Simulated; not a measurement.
# ZnSe: a jump of Zn, part 2 of 3

How high is the barrier in ZnSe when Zn trades places with a neighbouring Zn vacancy? Supercell of 16 sites with charge -2; relaxed ends, then a climbing-image band.

DFT PBE, scalar-relativistic, plane waves, PAW.

**4. Variant: mp_grid.grid [6, 6, 6], occupations.method tetrahedron, width left out**

File input.yaml:

```yaml
crystal:
  lattice:
    - [0.0, 2.8658805881, 2.8658805881]
    - [2.8658805881, 0.0, 2.8658805881]
    - [2.8658805881, 2.8658805881, 0.0]
  atoms:
    - { symbol: Zn, position: [0.0, 0.0, 0.0] }
    - { symbol: Se, position: [0.25, 0.25, 0.25] }
basis:
  ecutwfc: 420
kpoints:
  mp_grid: { grid: [6, 6, 6] }
hamiltonian:
  xc: pbe
scf:
  occupations: { method: tetrahedron }
output:
  forces: true
  eigenvalues: true
  stress: true
```

The run is started by

```sh
$ dft run input.yaml --threads 8 --pin off --max-ram 20480MiB --backend cpu --events-out ev --progress --plain --runs-dir out
```

Log:

```text
Warning: output.forces, output.stress, relax.cell or npt_langevin: where a Kohn–Sham band that disperses or a degenerate level is filled in part under the method tetrahedron, the forces or the stress that this run publishes need not agree with its energy (scf.occupations.method in the input reference, under Limitations); prefer a smearing scheme for the forces or the stress
Warning: RAYON_NUM_THREADS=8 ignored (pool sized by the plan → 8); use --threads N
Engine: dft, aarch64-unknown-linux-gnu
Pseudopotentials: kind: paw
Pseudopotential: Zn, paw, valence charge 12, recommended cutoff 420 eV (normal), Zn.paw
Pseudopotential: Se, paw, valence charge 16, recommended cutoff 420 eV (normal), Se.paw
Functional definition: PBE
  parameter kappa = 0.804
  parameter beta = 0.06672455060314922
  exchange = pbe_x(kappa = kappa, mu = beta*pi^2/3)
  correlation = pbe_c(beta = beta)
Crystal: 2 atoms, lattice volume = 47.077 Å³
Basis set: ecut = 420 eV, 941 PW (Γ), exchange–correlation on 60×60×60 points (8 copies of the dense FFT grid, shifted against one another)
Bands: 18, of which v1, the nominal top of the filled ones, is band 14 counted from 1 (13 counted from 0)
Symmetry: 24 space group operations
Space group: F-43m (ITA 216), of the structure as read, at distance tolerance 3.6e-5 Å
k-points: 16 of 216 (time reversal used)
Non-local potential: Zn, projectors of the file, l = 0: 2, l = 1: 2, l = 2: 3, l = 3: 1
Non-local potential: Se, projectors of the file, l = 0: 2, l = 1: 2, l = 2: 3, l = 3: 1
PAW form: soft (Blöchl's): semilocal exchange-correlation on the pseudo side does not see the compensation charge
PAW one-centre angular grid: Zn, 590 points (default); XC on 64 Gauss nodes
PAW one-centre angular grid: Se, 590 points (default); XC on 64 Gauss nodes
Initial density: superposition of atomic densities (neutral atoms: chi_scale 0, normalization atom), corrected by the library's trained network
Initial wavefunctions: pseudopotential atomic-orbital guess
Functional: x = pbe(κ = 0.804, μ = 0.2195149727645171), c = pbe(β = 0.06672455060314922)
SCF iter   1: F=—  HF=-8789.531510 eV  |F-HF|=—  |Δ(HF+E_count)|=         —  Δρ=6.62e-4  dr2=3.31e-4  ethr=1.77e-3  ⟨swp⟩=6.0  Hψ=1437  notcnv=0
preconditioner: auto → none  [insulator: Δε(μ)=1.147 eV  Ē_g=11.755 eV  n_scr=14 (ndim 8)  ℏωp=23.0 eV  f_vac=0.132  ε∞_Penn≈4.8]
SCF iter   2: F=—  HF=-8789.531391 eV  |F-HF|=—  |Δ(HF+E_count)|=   1.19e-4  Δρ=3.46e-4  dr2=2.88e-5  ethr=1.18e-6  ⟨swp⟩=3.1  Hψ=635  notcnv=0
SCF iter   3: F=—  HF=-8789.531409 eV  |F-HF|=—  |Δ(HF+E_count)|=   1.84e-5  Δρ=1.59e-4  dr2=7.48e-6  ethr=1.03e-7  ⟨swp⟩=2.1  Hψ=483  notcnv=0
SCF iter   4: F=—  HF=-8789.531413 eV  |F-HF|=—  |Δ(HF+E_count)|=   4.20e-6  Δρ=6.65e-5  dr2=8.54e-7  ethr=2.67e-8  ⟨swp⟩=2.2  Hψ=484  notcnv=0
SCF iter   5: F=-8789.531418 eV  HF=-8789.531418 eV  |F-HF|=5.23e-8  |Δ(HF+E_count)|=   4.42e-6  Δρ=7.37e-6  dr2=2.56e-8  ethr=3.57e-10  ⟨swp⟩=3.3  Hψ=1349  notcnv=0
SCF 1 converged in 5 iterations: F = -8789.531418 eV  dr2 = 2.56e-8
SCF converged after 5 iterations
Stability not checked: this state was not tested for a lower state beside it, because cold or Methfessel-Paxton smearing, or corrected tetrahedra, fill the levels in a way that the test cannot read (fill_not_monotonic; see scf.lower_state_search)
Free energy (F): -8789.531418 eV
Harris-Foulkes:  -8789.531418 eV  (|F-HF|=5.23e-8)
Internal energy: -8789.531418 eV  (E = F + TS)
E sigma→0 (E₀):  -8789.531418 eV
Fermi energy:    6.327339 eV
--- Per-component energies (eV) ---
  E_band       = -391.490418
  E_kinetic    = 249.376085
  E_local      = -4441.618005  (includes V_loc(G=0)·N_el)
  E_nonlocal   = 18.708211
  E_hartree    = 2055.316065
  E_xc         = -241.036215
  E_vxc        = -149.665632  (∫ρ·V_xc dr)
  E_paw        = -3739.791937  (= ΣΔE_a)
  E_vpaw       = -178.924218  (= ΣTr[D̂ρ^β])
  E_aug_tail   = -0.000935  (compensation charges beyond the density's cutoff)
  E_ewald      = -2690.484686
  E_smearing   = -0.000000  (= −TS)
  E_closure    = -0.000000  (closes the sum)
  Σ components = -8789.531418   (vs F -8789.531418, Δ=0.00e0)
--- Forces (eV/Å), atoms counted from 1 ---
  atom   1  Zn     0.00000000    -0.00000000    -0.00000000
  atom   2  Se    -0.00000000    -0.00000000     0.00000000
  max |Σ_I F_I| component: 1.67e-16 eV/Å
--- Stress (GPa, compression-positive) ---
        0.050226       0.000000      -0.000000
       -0.000000       0.050226       0.000000
       -0.000000       0.000000       0.050226
  P = ⅓ Tr σ = 0.0502 GPa (0.502 kbar)
--- Band table (eV; the first three rows and the last of 16) ---
  k-point 0: bands = ["-40.4513", "-40.4513", "-40.4513", "-40.4475", "-40.4475", "-6.7231", "-0.0997", "-0.0997", "-0.0997", "0.2409", "0.2409", "6.3273", "6.3273", "6.3273", "7.4805", "12.1438", "12.1438", "12.1438"]
  k-point 1: bands = ["-40.4513", "-40.4513", "-40.4513", "-40.4474", "-40.4474", "-6.5600", "-0.0802", "-0.0751", "-0.0751", "0.2395", "0.2395", "4.4632", "6.0900", "6.0900", "8.7598", "12.1645", "12.5291", "12.5291"]
  k-point 2: bands = ["-40.4513", "-40.4512", "-40.4512", "-40.4474", "-40.4474", "-6.1962", "-0.0336", "-0.0336", "0.0732", "0.2470", "0.2470", "2.3997", "5.6857", "5.6857", "8.9377", "12.8028", "12.8028", "13.7625"]
  k-point 15: bands = ["-40.4513", "-40.4511", "-40.4510", "-40.4475", "-40.4473", "-5.7387", "0.0007", "0.0990", "0.1687", "0.2547", "0.4893", "1.7804", "3.8360", "3.9213", "10.8217", "11.0533", "14.4870", "14.8480"]
```

It took 0.3 s on 8 threads of Arm Neoverse V2, shared host; peak memory 0.35 GiB.

| run | ending | energy change | pressure (GPa) | gap (eV) | force (eV/Å) | cycles | time |
| --- | --- | --- | --- | --- | --- | --- | --- |
| step 3 | converged | 0 | 0.0 | 1.15 | 0.00 | - | 1.8 s |
| variant | converged | +2.5 meV/atom (σ→0) | 0.1 | 1.15 | 0.00 | 5 | 0.3 s |

Changing the k-point mesh and smearing moves the energy by +2.5 meV/atom (σ→0 values). 

**5. Relaxing the first end**

The supercell's rows are 0 -2 2; 0 0 2; -2 0 2 in vectors of the relaxed cell. Atom 1 is the Zn that will move.

File input.yaml:

```yaml
crystal:
  lattice:
    - [0.0, 5.7317611763, -5.7317611763]
    - [5.7317611763, 5.7317611763, 0.0]
    - [5.7317611763, 0.0, -5.7317611763]
  atoms:
    - { symbol: Zn, position: [0.5, 0.5, 0.0] }
    - { symbol: Zn, position: [1.0, 0.5, 0.0] }
    - { symbol: Zn, position: [1.0, 0.0, 0.0] }
    - { symbol: Zn, position: [0.5, 0.5, 0.5] }
    - { symbol: Zn, position: [0.5, 0.0, 0.5] }
    - { symbol: Zn, position: [1.0, 0.5, 0.5] }
    - { symbol: Zn, position: [1.0, 0.0, 0.5] }
    - { symbol: Se, position: [0.375, 0.375, 0.375] }
    - { symbol: Se, position: [0.375, 0.875, 0.375] }
    - { symbol: Se, position: [0.875, 0.375, 0.375] }
    - { symbol: Se, position: [0.875, 0.875, 0.375] }
    - { symbol: Se, position: [0.375, 0.375, 0.875] }
    - { symbol: Se, position: [0.375, 0.875, 0.875] }
    - { symbol: Se, position: [0.875, 0.375, 0.875] }
    - { symbol: Se, position: [0.875, 0.875, 0.875] }
total_charge: -2
basis:
  ecutwfc: 420
  xc_grid: 2
kpoints:
  mp_grid: { grid: [2, 2, 2], shift: [0.0, 0.0, 0.0] }
hamiltonian:
  xc: pbe
scf:
  occupations: { method: gaussian, width: 0.02 }
output:
  forces: true
  stress: false
  eigenvalues: true
relax:
  adjacent_minimum: "off"
  f_tol: 0.02
  max_steps: 60
```

The run is started by

```sh
$ dft run input.yaml --threads 8 --pin off --max-ram 20480MiB --backend cpu --events-out ev --progress --plain --runs-dir out
```

Log, cut to the lines that bear on the results:

```text
Warning: RAYON_NUM_THREADS=8 ignored (pool sized by the plan → 8); use --threads N
[...]
[... 4 set-up lines as earlier in the session ...]
[...]
Crystal: 15 atoms, lattice volume = 376.612 Å³
[...]
relax step   4: F+E_penalty+E_count = -66982.33731663 eV  Δ(F+E_penalty+E_count) = -1.315e-2 eV  max|allowed force component| = 3.139e-3 eV/Å  Δτ_max = 0.0167 Å  (7 SCF iters, dr2 threshold 1.50e-6 eV, accepted)
[...]
relax step   5: F+E_penalty+E_count = -66982.33731667 eV  Δ(F+E_penalty+E_count) = -4.060e-8 eV  max|allowed force component| = 3.125e-3 eV/Å  Δτ_max = 0.0000 Å  (2 SCF iters, accepted)
SCF converged after 2 iterations
Free energy (F): -66982.337317 eV
[...]
E sigma→0 (E₀):  -66982.337317 eV
Fermi energy:    6.483039 eV
[...]
```

**6. The log goes on: Zn on a Zn site beside a Zn vacancy, charge -2, atoms relaxed**

The log, continued, cut to the lines that bear on the results:

```text
[...]
--- Forces (eV/Å), atoms counted from 1 ---
  atom   1  Zn    -0.00000000    -0.00000000    -0.00065149
  atom   2  Zn    -0.00000000    -0.00065149     0.00000000
  atom   3  Zn     0.00065149    -0.00000000     0.00000000
  atom   4  Zn    -0.00065149    -0.00000000     0.00000000
  atom   5  Zn    -0.00000000     0.00065149     0.00000000
  atom   6  Zn    -0.00000000    -0.00000000     0.00000000
[...]
    - { symbol: Se, position: [0.8741531968729469, 0.877540409381159, 0.3741531968729471] }
    - { symbol: Se, position: [0.38113605069733625, 0.35659184790799126, 0.8811360506973362] }
    - { symbol: Se, position: [0.38113605069733614, 0.8811360506973362, 0.8811360506973364] }
    - { symbol: Se, position: [0.8741531968729469, 0.374153196872947, 0.8775404093811591] }
    - { symbol: Se, position: [0.8565918479079914, 0.8811360506973364, 0.8811360506973364] }
```

It took 6.7 s on 8 threads of Arm Neoverse V2, shared host; peak memory 1 GiB.

The steps of the relaxation:

| step | energy from step 1 (eV/cell) | largest force component (eV/Å) |
| --- | --- | --- |
| 1 | 0.0000 | 0.9667 |
| 2 | -0.4689 | 0.2860 |
| 3 | -0.5556 | 0.1311 |
| 4 | -0.5688 | 0.0031 |
| 5 | -0.5688 | 0.0031 |

Step 1 is the start. Step 5 solves the same geometry again.

The largest move, 0.16 Å, is shared by several atoms, Zn3 among them.

**7. Relaxing the second end**

Zn now sits on the site that was empty.

Edit input.yaml of step 5 so:

```diff
@@ -6,3 +6,3 @@
   atoms:
-    - { symbol: Zn, position: [0.5, 0.5, 0.0] }
+    - { symbol: Zn, position: [0.5, 0.0, 0.0] }
     - { symbol: Zn, position: [1.0, 0.5, 0.0] }
@@ -35,2 +35,6 @@
   eigenvalues: true
+  write_density: true
+  write_potential: true
+  elf: true
+  volumetric_format: npy
 relax:
```

The run is started by

```sh
$ dft run input.yaml --threads 8 --pin off --max-ram 20480MiB --backend cpu --events-out ev --progress --plain --runs-dir out
```

Log, cut to the lines that bear on the results:

```text
Warning: RAYON_NUM_THREADS=8 ignored (pool sized by the plan → 8); use --threads N
[...]
[... 4 set-up lines as earlier in the session ...]
[...]
Crystal: 15 atoms, lattice volume = 376.612 Å³
[...]
relax step   4: F+E_penalty+E_count = -66982.33731662 eV  Δ(F+E_penalty+E_count) = -1.315e-2 eV  max|allowed force component| = 3.139e-3 eV/Å  Δτ_max = 0.0167 Å  (7 SCF iters, dr2 threshold 1.51e-6 eV, accepted)
[...]
relax step   5: F+E_penalty+E_count = -66982.33731667 eV  Δ(F+E_penalty+E_count) = -4.040e-8 eV  max|allowed force component| = 3.126e-3 eV/Å  Δτ_max = 0.0000 Å  (2 SCF iters, accepted)
SCF converged after 2 iterations
Free energy (F): -66982.337317 eV
[...]
E sigma→0 (E₀):  -66982.337317 eV
Fermi energy:    6.483038 eV
[...]
```

**8. The log goes on: Zn after trading places with the vacancy, charge -2, atoms relaxed**

Output, continued, cut to the lines that bear on the results:

```text
[...]
--- Forces (eV/Å), atoms counted from 1 ---
  atom   1  Zn    -0.00000000    -0.00000000    -0.00065565
  atom   2  Zn     0.00065565    -0.00000000    -0.00000000
  atom   3  Zn    -0.00000000    -0.00065565    -0.00000000
  atom   4  Zn    -0.00000000     0.00065565    -0.00000000
  atom   5  Zn    -0.00065565    -0.00000000    -0.00000000
  atom   6  Zn    -0.00000000    -0.00000000     0.00065565
[...]
    - { symbol: Se, position: [0.8741531935871165, 0.8741531935871166, 0.3741531935871163] }
    - { symbol: Se, position: [0.38113605474831774, 0.3811360547483178, 0.8811360547483178] }
    - { symbol: Se, position: [0.3811360547483178, 0.8565918357550468, 0.8811360547483178] }
    - { symbol: Se, position: [0.8565918357550468, 0.3811360547483177, 0.8811360547483178] }
    - { symbol: Se, position: [0.8741531935871165, 0.8741531935871165, 0.8775404192386509] }
```

It took 7.9 s on 8 threads of Arm Neoverse V2, shared host; peak memory 1 GiB.

The steps of the relaxation:

| step | energy from step 1 (eV/cell) | largest force component (eV/Å) |
| --- | --- | --- |
| 1 | 0.0000 | 0.9666 |
| 2 | -0.4689 | 0.2860 |
| 3 | -0.5556 | 0.1311 |
| 4 | -0.5688 | 0.0031 |
| 5 | -0.5688 | 0.0031 |

Step 1 is the start. Step 5 solves the same geometry again.

The largest move, 0.16 Å, is shared by several atoms, Zn1 among them.

For the maps the cell is shifted so that the defect's site lies at its middle.

Density in a lattice plane of the grid's cell (edges 8.11 and 8.11 Å, at 0.488 of the third edge), which holds Zn.

Ten even steps from ' ' (0.02 e/Å³) to '@' (35.54 e/Å³):
```
  ....                                          
                                                
                                                
                                                
                                                
                                                
                                                
                                                
::--                  ..--..                    
--@@==                ..%%**                    
  ::::                  ..::..                  
                                                
                                                
                                                
                                                
                                                
                                                
                        ..                      
++::                  ::%%==                  ..
**@@::                  --**..                  
```
Columns run along the first of these edges and rows up along the second, over one cell in 24 and 20 even steps from the bottom left corner. Atoms in the plane (fractional): Zn at (0.51, 0.50), Zn at (0.04, 0.50), Zn at (0.51, 0.03), Zn at (0.02, 0.01).

ELF in the same plane.

Ten even steps from '0' (0.00) to '9' (0.78):
```
100126999852101227999842
222226999996222237999995
622226999999632136999999
842114799999852114799999
852001479999862001479999
642000135677642000135777
222100012222221000012222
112211112221122111111121
001223332210002223432221
000124666320000236787421
100025888732000127999952
221225899984211227999996
622225899998522226999999
842123689998742113799999
852001368998752101478999
642000134555542000135677
222100012222222100012222
122211111210012211112221
001223332210001223332220
000125776321000125776320
```
Columns run along the first of these edges and rows up along the second, over one cell in 24 and 20 even steps from the bottom left corner. Atoms in the plane (fractional): Zn at (0.51, 0.50), Zn at (0.04, 0.50), Zn at (0.51, 0.03), Zn at (0.02, 0.01).

Both are smooth fields of the valence electrons: close to the nuclei they are not physical.

Outside the cores ELF peaks at 0.88 beside Se, off the lines to its neighbours, 0.9 Å from Se; 0.83 on the Se–Zn line, 0.9 Å from Se; 0.83 in the shell around Se, 0.9 Å from Se.

**9. Nudged elastic band, a jump of 4.05 Å**

The two ends are the relaxed cells above.

File input.yaml:

```yaml
crystal:
  lattice:
    - [0.0, 5.7317611763, -5.7317611763]
    - [5.7317611763, 5.7317611763, 0.0]
    - [5.7317611763, 0.0, -5.7317611763]
  atoms:
    - { symbol: Zn, position: [0.4861447939, 0.5138552061, -0.0138552061] }
    - { symbol: Zn, position: [1.0138552061, 0.5138552061, -0.0138552061] }
    - { symbol: Zn, position: [1.0138552061, -0.0138552061, -0.0138552061] }
    - { symbol: Zn, position: [0.4861447939, 0.5138552061, 0.5138552061] }
    - { symbol: Zn, position: [0.4861447939, -0.0138552061, 0.5138552061] }
    - { symbol: Zn, position: [1.0, 0.5, 0.5] }
    - { symbol: Zn, position: [1.0138552061, -0.0138552061, 0.5138552061] }
    - { symbol: Se, position: [0.3775404094, 0.3741531969, 0.3741531969] }
    - { symbol: Se, position: [0.3811360507, 0.8811360507, 0.3565918479] }
    - { symbol: Se, position: [0.8741531969, 0.3741531969, 0.3741531969] }
    - { symbol: Se, position: [0.8741531969, 0.8775404094, 0.3741531969] }
    - { symbol: Se, position: [0.3811360507, 0.3565918479, 0.8811360507] }
    - { symbol: Se, position: [0.3811360507, 0.8811360507, 0.8811360507] }
    - { symbol: Se, position: [0.8741531969, 0.3741531969, 0.8775404094] }
    - { symbol: Se, position: [0.8565918479, 0.8811360507, 0.8811360507] }
total_charge: -2
basis:
  ecutwfc: 420
  xc_grid: 2
kpoints:
  mp_grid: { grid: [2, 2, 2], shift: [0.0, 0.0, 0.0] }
hamiltonian:
  xc: pbe
scf:
  occupations: { method: gaussian, width: 0.02 }
output:
  forces: true
neb:
  images: 3
  f_tol: 0.05
  max_iterations: 70
  order_check: false
  final_atoms:
    - { symbol: Zn, position: [0.4861447346, 0.0138552654, -0.0138552654] }
    - { symbol: Zn, position: [1.0138552654, 0.4861447346, -0.0138552654] }
    - { symbol: Zn, position: [1.0138552654, 0.0138552654, -0.0138552654] }
    - { symbol: Zn, position: [0.4861447346, 0.4861447346, 0.5138552654] }
    - { symbol: Zn, position: [0.4861447346, 0.0138552654, 0.5138552654] }
    - { symbol: Zn, position: [1.0138552654, 0.4861447346, 0.5138552654] }
    - { symbol: Zn, position: [1.0, 0.0, 0.5] }
    - { symbol: Se, position: [0.3811360547, 0.3811360547, 0.3565918358] }
    - { symbol: Se, position: [0.3775404192, 0.8741531936, 0.3741531936] }
    - { symbol: Se, position: [0.8741531936, 0.3775404192, 0.3741531936] }
    - { symbol: Se, position: [0.8741531936, 0.8741531936, 0.3741531936] }
    - { symbol: Se, position: [0.3811360547, 0.3811360547, 0.8811360547] }
    - { symbol: Se, position: [0.3811360547, 0.8565918358, 0.8811360547] }
    - { symbol: Se, position: [0.8565918358, 0.3811360547, 0.8811360547] }
    - { symbol: Se, position: [0.8741531936, 0.8741531936, 0.8775404192] }
```

The run is started by

```sh
$ dft run input.yaml --threads 8 --pin off --max-ram 20480MiB --backend cpu --events-out ev --progress --plain --runs-dir out
```

Log, cut to the lines that bear on the results:

```text
Warning: neb: disabling space-group detection — the band's intermediate images generally break the endpoint symmetry, so no spatial operation reduces the k-mesh or symmetrises the density, except that a semilocal band can use its path's symmetry ahead of convergence; time reversal is [...]
Warning: RAYON_NUM_THREADS=8 ignored (pool sized by the plan → 8); use --threads N
[...]
[... 3 set-up lines as earlier in the session ...]
[...]
Symmetry: 1 space group operations
k-points: 8
[...]
SCF iter   1: F=—  HF=-66984.208493 eV  |F-HF|=—  |Δ(HF+E_count)|=         —  Δρ=4.06e-2  dr2=4.50e0  ethr=1.77e-3  ⟨swp⟩=6.0  Hψ=4051  notcnv=0  defer=18
[...]
NSCF: frozen V_eff on 8 k-points
NEB image 4
[...]
NSCF: frozen V_eff on 8 k-points
NEB end point (image 0): max|allowed force component| = 3.127e-3 eV/Å (the criterion of neb.relax_end_points is 1.000e-2)
NEB end point (image 4): max|allowed force component| = 3.127e-3 eV/Å (the criterion of neb.relax_end_points is 1.000e-2)
NEB image 1
[...]
NEB image 2
[...]
NEB image 3
[...]
SCF iter   2: F=—  HF=-66974.175055 eV  |F-HF|=—  |Δ(HF+E_count)|=    1.59e0  Δρ=1.26e-2  dr2=7.84e-1  ethr=1.77e-3  ⟨swp⟩=2.0  Hψ=1717  notcnv=0  defer=123
```

**10. The output, continued: climbing-image band for the jump of Zn by 4.05 Å**

The log, continued, cut to the lines that bear on the results:

```text
SCF iter   3: F=—  HF=-66973.779179 eV  |F-HF|=—  |Δ(HF+E_count)|=   3.96e-1  Δρ=9.22e-3  dr2=4.08e-1  ethr=3.66e-4  ⟨swp⟩=2.0  Hψ=1781  notcnv=0  defer=123
[...]
NEB iter   1: max|band force component| = 1.605e2 eV/Å  barrier→ = 42.3823 eV  barrier← = 42.3823 eV  Δτ_max = 0.2000 Å  (64 SCF iters)
[...]
NEB iter   3: max|band force component| = 2.489e1 eV/Å  barrier→ = 6.7157 eV  barrier← = 6.7157 eV  Δτ_max = 0.1880 Å  (30 SCF iters)
[...]
NEB iter   7: max|band force component| = 1.014e0 eV/Å  barrier→ = 1.5878 eV  barrier← = 1.5878 eV  Δτ_max = 0.1095 Å  (28 SCF iters)
NEB iter   8: max|band force component| = 2.390e-1 eV/Å  barrier→ = 1.5362 eV  barrier← = 1.5362 eV  CI = image 2  Δτ_max = 0.0723 Å  (25 SCF iters)
NEB iter   9: max|band force component| = 1.775e-1 eV/Å  barrier→ = 1.5237 eV  barrier← = 1.5237 eV  CI = image 2  Δτ_max = 0.0215 Å  (23 SCF iters)
```

**11. The log goes on: climbing-image band for the jump of Zn by 4.05 Å**

Output, continued, cut to the lines that bear on the results:

```text
NEB iter  10: max|band force component| = 9.137e-2 eV/Å  barrier→ = 1.5181 eV  barrier← = 1.5181 eV  CI = image 2  Δτ_max = 0.0110 Å  (20 SCF iters)
[...]
NEB iter  11: max|band force component| = 1.764e-2 eV/Å  barrier→ = 1.5160 eV  barrier← = 1.5160 eV  CI = image 2  Δτ_max = 0.0000 Å  (16 SCF iters)
SCF converged after 6 iterations
Free energy (F): -66980.821296 eV
[...]
E sigma→0 (E₀):  -66980.821296 eV
Fermi energy:    6.352526 eV
[...]
    - { symbol: Se, position: [0.8823868928940969, 0.8680734084120983, 0.3823868402488203] }
    - { symbol: Se, position: [0.3337973490580527, 0.41315040347515153, 0.8337969026521944] }
    - { symbol: Se, position: [0.40166420773749756, 0.8475511191777741, 0.9016646456732252] }
    - { symbol: Se, position: [0.8545587177422438, 0.35777257388509354, 0.8820470317141862] }
    - { symbol: Se, position: [0.8555007495585795, 0.9058921927348201, 0.881814343723689] }
```

Wall time 2.2 min (8 threads of Arm Neoverse V2, shared host); peak memory 2.9 GiB.

(Part 2 of 3 ends here.)
